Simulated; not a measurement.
# Cu on a Ga site in GaAs, part 2 of 4

Aim: make a Cu on a Ga site in a supercell of 16 atoms of GaAs, relax it, and find its formation energy, moment and surroundings.

unnamed code; DFT HSE06, scalar-relativistic, plane waves, PAW. Earlier steps stand in the parts before.

## (4) Seeking the band edges of the host

The input, input.yaml:

```yaml
crystal:
  lattice:
    - [0.0, 2.8410467108, 2.8410467108]
    - [2.8410467108, 0.0, 2.8410467108]
    - [2.8410467108, 2.8410467108, 0.0]
  atoms:
    - { symbol: Ga, position: [0.0, 0.0, 0.0] }
    - { symbol: As, position: [0.75, 0.75, 0.75] }
basis:
  ecutwfc: 420
  xc_grid: 2
kpoints:
  mp_grid: { grid: [8, 8, 8] }
  band_path: { path: [VBM, CBM], npoints: 2 }
hamiltonian:
  xc: hse06
scf:
  occupations: { method: gaussian, width: 0.01 }
output:
  forces: true
  stress: true
  eigenvalues: true
```

Started as:

```
> dft run input.yaml --threads 8 --pin off --max-ram 20480MiB --backend cpu --events-out ev --progress --plain --runs-dir out
```

What it wrote:

```text
Warning: output.stress: scf.convergence.dr2_threshold = 1e-7 eV (the SCF's general default) is looser than the 2e-10 eV advised for a printed stress (1e-10 eV for each atom of the cell: 2). What an SCF threshold leaves in a stress goes as its square root, and in the free energy as the threshold itself, and one threshold admits the most on a small cell: of the crystals measured, under no hybrid functional and no lock of the moments, on runs that ended without the residual-converged pass, on stresses that held no estimate of that error, the worst erred by over 100 MPa in a component at 1e-7 eV an atom and by under 5 at 1e-10. Set scf.convergence.dr2_threshold to 2e-10 eV or tighter. The threshold is an SCF's pass mark: one that does not reach it within its budget of iterations ends unconverged, or closes short of it on a stop that the run arms, and scf.convergence.dr2_threshold's page says what that costs each kind of run
Warning: output.stress: scf.exx.energy_threshold = 1e-6 eV is looser than the 2e-8 eV advised for a stress under a hybrid functional (1e-8 eV for each atom of the cell: 2). Every SCF of the exchange loop can meet its threshold on dr2 while the loop round them stops early: no threshold on dr2 bounds what that leaves in the stress. Set scf.exx.energy_threshold to 2e-8 eV or tighter. The threshold is the loop's pass mark: a loop that does not reach it within its budget of cycles ends unconverged, and scf.exx.energy_threshold's page has the law
Warning: RAYON_NUM_THREADS=8 ignored (pool sized by the plan → 8); use --threads N
Engine: dft, x86_64-unknown-linux-gnu
Pseudopotentials: kind: paw
Pseudopotential: Ga, paw, valence charge 13, recommended cutoff 420 eV (normal), Ga.paw
Pseudopotential: As, paw, valence charge 15, recommended cutoff 420 eV (normal), As.paw
Functional definition: HSE06
  parameter a = 0.25
  parameter omega = 0.11/bohr
  exchange = pbe_x - a*pbe_x_sr(omega) + a*exact_x_sr(omega)
  correlation = pbe_c
Crystal: 2 atoms, lattice volume = 45.863 Å³
Basis set: ecut = 420 eV, 893 PW (Γ), exchange–correlation on 54×54×54 points (8 copies of the dense FFT grid, shifted against one another)
Bands: 18, of which v1, the nominal top of the filled ones, is band 14 counted from 1 (13 counted from 0)
Symmetry: 24 space group operations
Space group: F-43m (ITA 216), of the structure as read, at distance tolerance 3.6e-5 Å
k-points: 29 of 512 (time reversal used)
Non-local potential: Ga, projectors of the file, l = 0: 2, l = 1: 2, l = 2: 3, l = 3: 1
Non-local potential: As, projectors of the file, l = 0: 2, l = 1: 2, l = 2: 3, l = 3: 1
PAW form: soft (Blöchl's): semilocal exchange-correlation on the pseudo side does not see the compensation charge
PAW frozen core: Ga, regenerated for the run's functional, and the local potential with it (the file was generated under x = pbe(κ = 0.804, μ = 0.2195149727645171), c = pbe(β = 0.06672455060314922))
PAW frozen core: As, regenerated for the run's functional, and the local potential with it (the file was generated under x = pbe(κ = 0.804, μ = 0.2195149727645171), c = pbe(β = 0.06672455060314922))
PAW one-centre angular grid: Ga, 590 points (default); XC on 64 Gauss nodes
PAW one-centre angular grid: As, 590 points (default); XC on 64 Gauss nodes
Initial density: superposition of atomic densities (neutral atoms: chi_scale 0, normalization atom), corrected by the library's trained network
Initial wavefunctions: pseudopotential atomic-orbital guess
Functional: x = pbe(κ = 0.804, μ = 0.2195149727645171), c = pbe(β = 0.06672455060314922), warm-up for x = pbe(κ = 0.804, μ = 0.2195149727645171) + 0.25 (exact − pbe) at short range (hse, ω = 0.20786987370883472 Å⁻¹), c = pbe(β = 0.06672455060314922); HSE06 as pw.x's `hse` composes it (authors' and Libxc's form: `xc: wpbeh`)
SCF iter   1: F=—  HF=-8639.847129 eV  |F-HF|=—  |Δ(HF+E_count)|=         —  Δρ=1.77e-3  dr2=2.83e-3  ethr=1.77e-3  ⟨swp⟩=6.1  Hψ=2012  notcnv=0
preconditioner: auto → none  [insulator: Δε(μ)=0.398 eV  Ē_g=15.426 eV  σ=0.010 eV  W_gap=1.00  n_scr=14 (ndim 8)  ℏωp=23.3 eV  f_vac=0.093  D(μ)=0.00/eV (n_scr^D=0)]
iter 2 solved again at ethr=7.84e-7 eV; its pass at ethr=1.01e-5 eV (dr2=2.19e-4 eV) is discarded
SCF iter   2: F=—  HF=-8639.846652 eV  |F-HF|=—  |Δ(HF+E_count)|=   4.77e-4  Δρ=5.75e-4  dr2=2.23e-4  ethr=7.84e-7  ⟨swp⟩=3.1  Hψ=2547  notcnv=0
SCF iter   3: F=—  HF=-8639.846638 eV  |F-HF|=—  |Δ(HF+E_count)|=   1.36e-5  Δρ=2.65e-4  dr2=4.18e-5  ethr=7.84e-7  ⟨swp⟩=3.1  Hψ=1444  notcnv=0
SCF iter   4: F=-8639.846661 eV  HF=-8639.846661 eV  |F-HF|=6.91e-8  |Δ(HF+E_count)|=   2.28e-5  Δρ=1.43e-4  dr2=1.14e-5  ethr=1.49e-7  ⟨swp⟩=3.0  Hψ=1114  notcnv=0
SCF 1 stopped early in 4 iterations: F = -8639.846661 eV  dr2 = 1.14e-5
Initial density: handed on by an earlier stage of this run
Initial wavefunctions: those handed on with the density
Functional: x = pbe(κ = 0.804, μ = 0.2195149727645171) + 0.25 (exact − pbe) at short range (hse, ω = 0.20786987370883472 Å⁻¹), c = pbe(β = 0.06672455060314922); HSE06 as pw.x's `hse` composes it (authors' and Libxc's form: `xc: wpbeh`)
Exchange kernel: α = 0.2500, screened, ω = 0.2079 Å⁻¹, Wigner–Seitz truncation, v(0) = 1046.9312 eV·Å³, q-mesh 8×8×8, nearest image of the exchange supercell L = 32.14 Å, pair-density grid 15×15×15, without the augmentation charges, whose exchange is taken in its separable form by FFT convolution over the k-point mesh (sized by the pseudopotential files, 24×24×24 at the most), smooth part of the exact exchange by density-matrix convolution
Frozen-core exchange: fock
SCF iter   1: F=—  HF=-8641.612813 eV  |F-HF|=—  |Δ(HF+E_count)|=         —  Δρ=1.28e-2  dr2=2.89e-2  ethr=4.08e-7  ⟨swp⟩=6.3  Hψ=2681  notcnv=0
preconditioner: auto → none  [insulator: Δε(μ)=1.171 eV  Ē_g=18.122 eV  σ=0.010 eV  W_gap=1.00  n_scr=14 (ndim 8)  ℏωp=23.3 eV  f_vac=0.082  D(μ)=0.00/eV (n_scr^D=0)]
SCF iter   2: F=—  HF=-8641.593281 eV  |F-HF|=—  |Δ(HF+E_count)|=   1.95e-2  Δρ=2.87e-3  dr2=2.42e-3  ethr=4.08e-7  ⟨swp⟩=4.7  Hψ=2016  notcnv=0
SCF iter   3: F=—  HF=-8641.602526 eV  |F-HF|=—  |Δ(HF+E_count)|=   9.25e-3  Δρ=3.17e-3  dr2=1.53e-3  ethr=4.08e-7  ⟨swp⟩=4.1  Hψ=1995  notcnv=0
SCF iter   4: F=—  HF=-8641.602361 eV  |F-HF|=—  |Δ(HF+E_count)|=   1.65e-4  Δρ=1.12e-3  dr2=2.51e-4  ethr=4.08e-7  ⟨swp⟩=4.0  Hψ=1596  notcnv=0
SCF iter   5: F=—  HF=-8641.602373 eV  |F-HF|=—  |Δ(HF+E_count)|=   1.18e-5  Δρ=4.64e-5  dr2=1.78e-5  ethr=4.08e-7  ⟨swp⟩=2.3  Hψ=943  notcnv=0
SCF iter   6: F=—  HF=-8641.602576 eV  |F-HF|=—  |Δ(HF+E_count)|=   2.03e-4  Δρ=2.18e-4  dr2=9.20e-6  ethr=6.31e-9  ⟨swp⟩=4.6  Hψ=1783  notcnv=0
SCF iter   7: F=-8641.602568 eV  HF=-8641.602569 eV  |F-HF|=2.34e-7  |Δ(HF+E_count)|=   7.01e-6  Δρ=1.89e-5  dr2=2.81e-7  ethr=6.31e-9  ⟨swp⟩=4.0  Hψ=1347  notcnv=0
SCF 2 stopped early in 7 iterations: F = -8641.602568 eV  dr2 = 2.81e-7
hybrid outer 1: dexx = +1.087e-2 eV, tail = 6.85e-5 eV
Exchange kernel: α = 0.2500, screened, ω = 0.2079 Å⁻¹, Wigner–Seitz truncation, v(0) = 1046.9312 eV·Å³, q-mesh 8×8×8, nearest image of the exchange supercell L = 32.14 Å, pair-density grid 15×15×15, without the augmentation charges, whose exchange is taken in its separable form by FFT convolution over the k-point mesh (sized by the pseudopotential files, 24×24×24 at the most), smooth part of the exact exchange by density-matrix convolution
Frozen-core exchange: fock
SCF iter   1: F=—  HF=-8641.602686 eV  |F-HF|=—  |Δ(HF+E_count)|=         —  Δρ=7.02e-5  dr2=2.11e-6  ethr=1.22e-6  ⟨swp⟩=3.7  Hψ=1138  notcnv=0
preconditioner: auto → none  [insulator: Δε(μ)=1.280 eV  Ē_g=17.952 eV  σ=0.010 eV  W_gap=1.00  n_scr=14 (ndim 8)  ℏωp=23.3 eV  f_vac=0.080  D(μ)=0.00/eV (n_scr^D=0)]
SCF iter   2: F=—  HF=-8641.602687 eV  |F-HF|=—  |Δ(HF+E_count)|=   7.99e-7  Δρ=3.01e-5  dr2=3.52e-7  ethr=5.70e-9  ⟨swp⟩=4.0  Hψ=1722  notcnv=0
SCF iter   3: F=—  HF=-8641.602688 eV  |F-HF|=—  |Δ(HF+E_count)|=   8.40e-7  Δρ=1.40e-5  dr2=1.05e-7  ethr=7.42e-10  ⟨swp⟩=3.4  Hψ=1376  notcnv=0
SCF iter   4: F=—  HF=-8641.602688 eV  |F-HF|=—  |Δ(HF+E_count)|=   2.50e-8  Δρ=1.19e-6  dr2=1.95e-9  ethr=3.17e-10  ⟨swp⟩=3.0  Hψ=1065  notcnv=0
SCF iter   5: F=-8641.602688 eV  HF=-8641.602688 eV  |F-HF|=4.55e-10  |Δ(HF+E_count)|=   9.65e-9  Δρ=4.54e-7  dr2=1.77e-9  ethr=1.38e-12  ⟨swp⟩=4.0  Hψ=1780  notcnv=0
SCF 3 converged in 5 iterations: F = -8641.602688 eV  dr2 = 1.77e-9
  Residual-converged pass: ⟨swp⟩=1.2  Hψ=528  notcnv=0  max |occ|·‖R‖ = 2.0e-6 eV (tolerance 2.4e-6 eV)  dr2=1.77e-9  dr2_onsite=5.55e-10  max |Δocc| = 0.0e0
hybrid outer 2: dexx = +1.074e-6 eV, tail = 3.65e-8 eV, Δε = 2.94e-3 eV (about 1.05e-4 eV left of the loop's levels)
NSCF: frozen V_eff on 16 k-points
NSCF: frozen V_eff on 16 k-points
NSCF: frozen V_eff on 16 k-points
NSCF: frozen V_eff on 9 k-points
NSCF: frozen V_eff on 5 k-points
NSCF: frozen V_eff on 2 k-points
NSCF: frozen V_eff on 2 k-points
NSCF: frozen V_eff on 2 k-points
NSCF: frozen V_eff on 2 k-points
NSCF: frozen V_eff on 2 k-points
NSCF: frozen V_eff on 3 k-points
hybrid SCF converged: 2 outer / 12 inner (+4 warm-up), last move |dexx| = 1.07e-6 eV, tail = 3.65e-8 eV
Stability not checked: this state was not tested for a lower state beside it, because the functional holds exact exchange (a hybrid, or Hartree-Fock), whose exchange loop this test does not read (fock_operator; see scf.lower_state_search)
Free energy (F): -8641.602688 eV
Frozen-core exchange: fock
Harris-Foulkes:  -8641.602688 eV  (|F-HF|=4.55e-10)
Internal energy: -8641.602688 eV  (E = F + TS)
E sigma→0 (E₀):  -8641.602688 eV
Fermi energy:    8.219067 eV
--- Per-component energies (eV) ---
  E_band       = -392.540053
  E_kinetic    = 217.249133
  E_local      = -3941.418445  (includes V_loc(G=0)·N_el)
  E_nonlocal   = -244.760027
  E_hartree    = 1987.940285
  E_xc         = -119.206322
  E_vxc        = -109.769862  (∫ρ·V_xc dr)
  E_exx        = -109.312258  (= α·E_x^exact, valence–valence)
  E_paw        = -3746.204702  (= ΣΔE_a)
  E_vpaw       = -71.097431  (= ΣTr[D̂ρ^β])
  E_aug_tail   = -0.000110  (compensation charges beyond the density's cutoff)
  E_ewald      = -2685.242243
  E_core_change = -0.647998  (= ΣΔE_core)
  E_smearing   = -0.000000  (= −TS)
  E_closure    = 0.000000  (closes the sum)
  Σ components = -8641.602688   (vs F -8641.602688, Δ=0.00e0)
--- Forces (eV/Å), atoms counted from 1 ---
  atom   1  Ga    -0.00000000     0.00000000    -0.00000000
  atom   2  As     0.00000000     0.00000000     0.00000000
  max |Σ_I F_I| component: 1.81e-16 eV/Å
--- Stress (GPa, compression-positive) ---
        0.005468      -0.000000      -0.000000
       -0.000000       0.005468       0.000000
       -0.000000       0.000000       0.005468
  P = ⅓ Tr σ = 0.0055 GPa (0.055 kbar)
--- Band table (eV; the first three rows and the last of 29) ---
  k-point 0: bands = ["-30.9708", "-30.9708", "-30.9708", "-30.9598", "-30.9598", "-9.8282", "-9.8282", "-9.8282", "-9.7506", "-9.7506", "-6.2696", "7.5785", "7.5785", "7.5785", "8.8596", "12.1030", "12.1030", "12.1030"]
  k-point 1: bands = ["-30.9707", "-30.9707", "-30.9707", "-30.9598", "-30.9598", "-9.8357", "-9.8252", "-9.8252", "-9.7508", "-9.7508", "-6.0776", "5.6207", "7.3356", "7.3356", "9.8922", "12.4673", "12.4673", "12.5478"]
  k-point 2: bands = ["-30.9706", "-30.9704", "-30.9704", "-30.9597", "-30.9597", "-9.8532", "-9.8184", "-9.8184", "-9.7506", "-9.7506", "-5.5370", "3.2093", "6.8684", "6.8684", "9.7637", "13.0095", "13.0095", "14.4220"]
  k-point 28: bands = ["-30.9705", "-30.9701", "-30.9692", "-30.9599", "-30.9593", "-9.8937", "-9.8012", "-9.7890", "-9.7605", "-9.7477", "-3.5325", "0.4780", "3.8062", "4.0451", "13.0175", "13.1270", "13.9102", "14.4212"]
```

It took 7.3 min on 8 threads of Intel Xeon Platinum 8375C at 2.90GHz (Ice Lake), shared host.

The SCF converged, but the job hit its time limit in the analysis after it, so its record is incomplete and it isn't used below.

(Continued in part 3 of 4.)
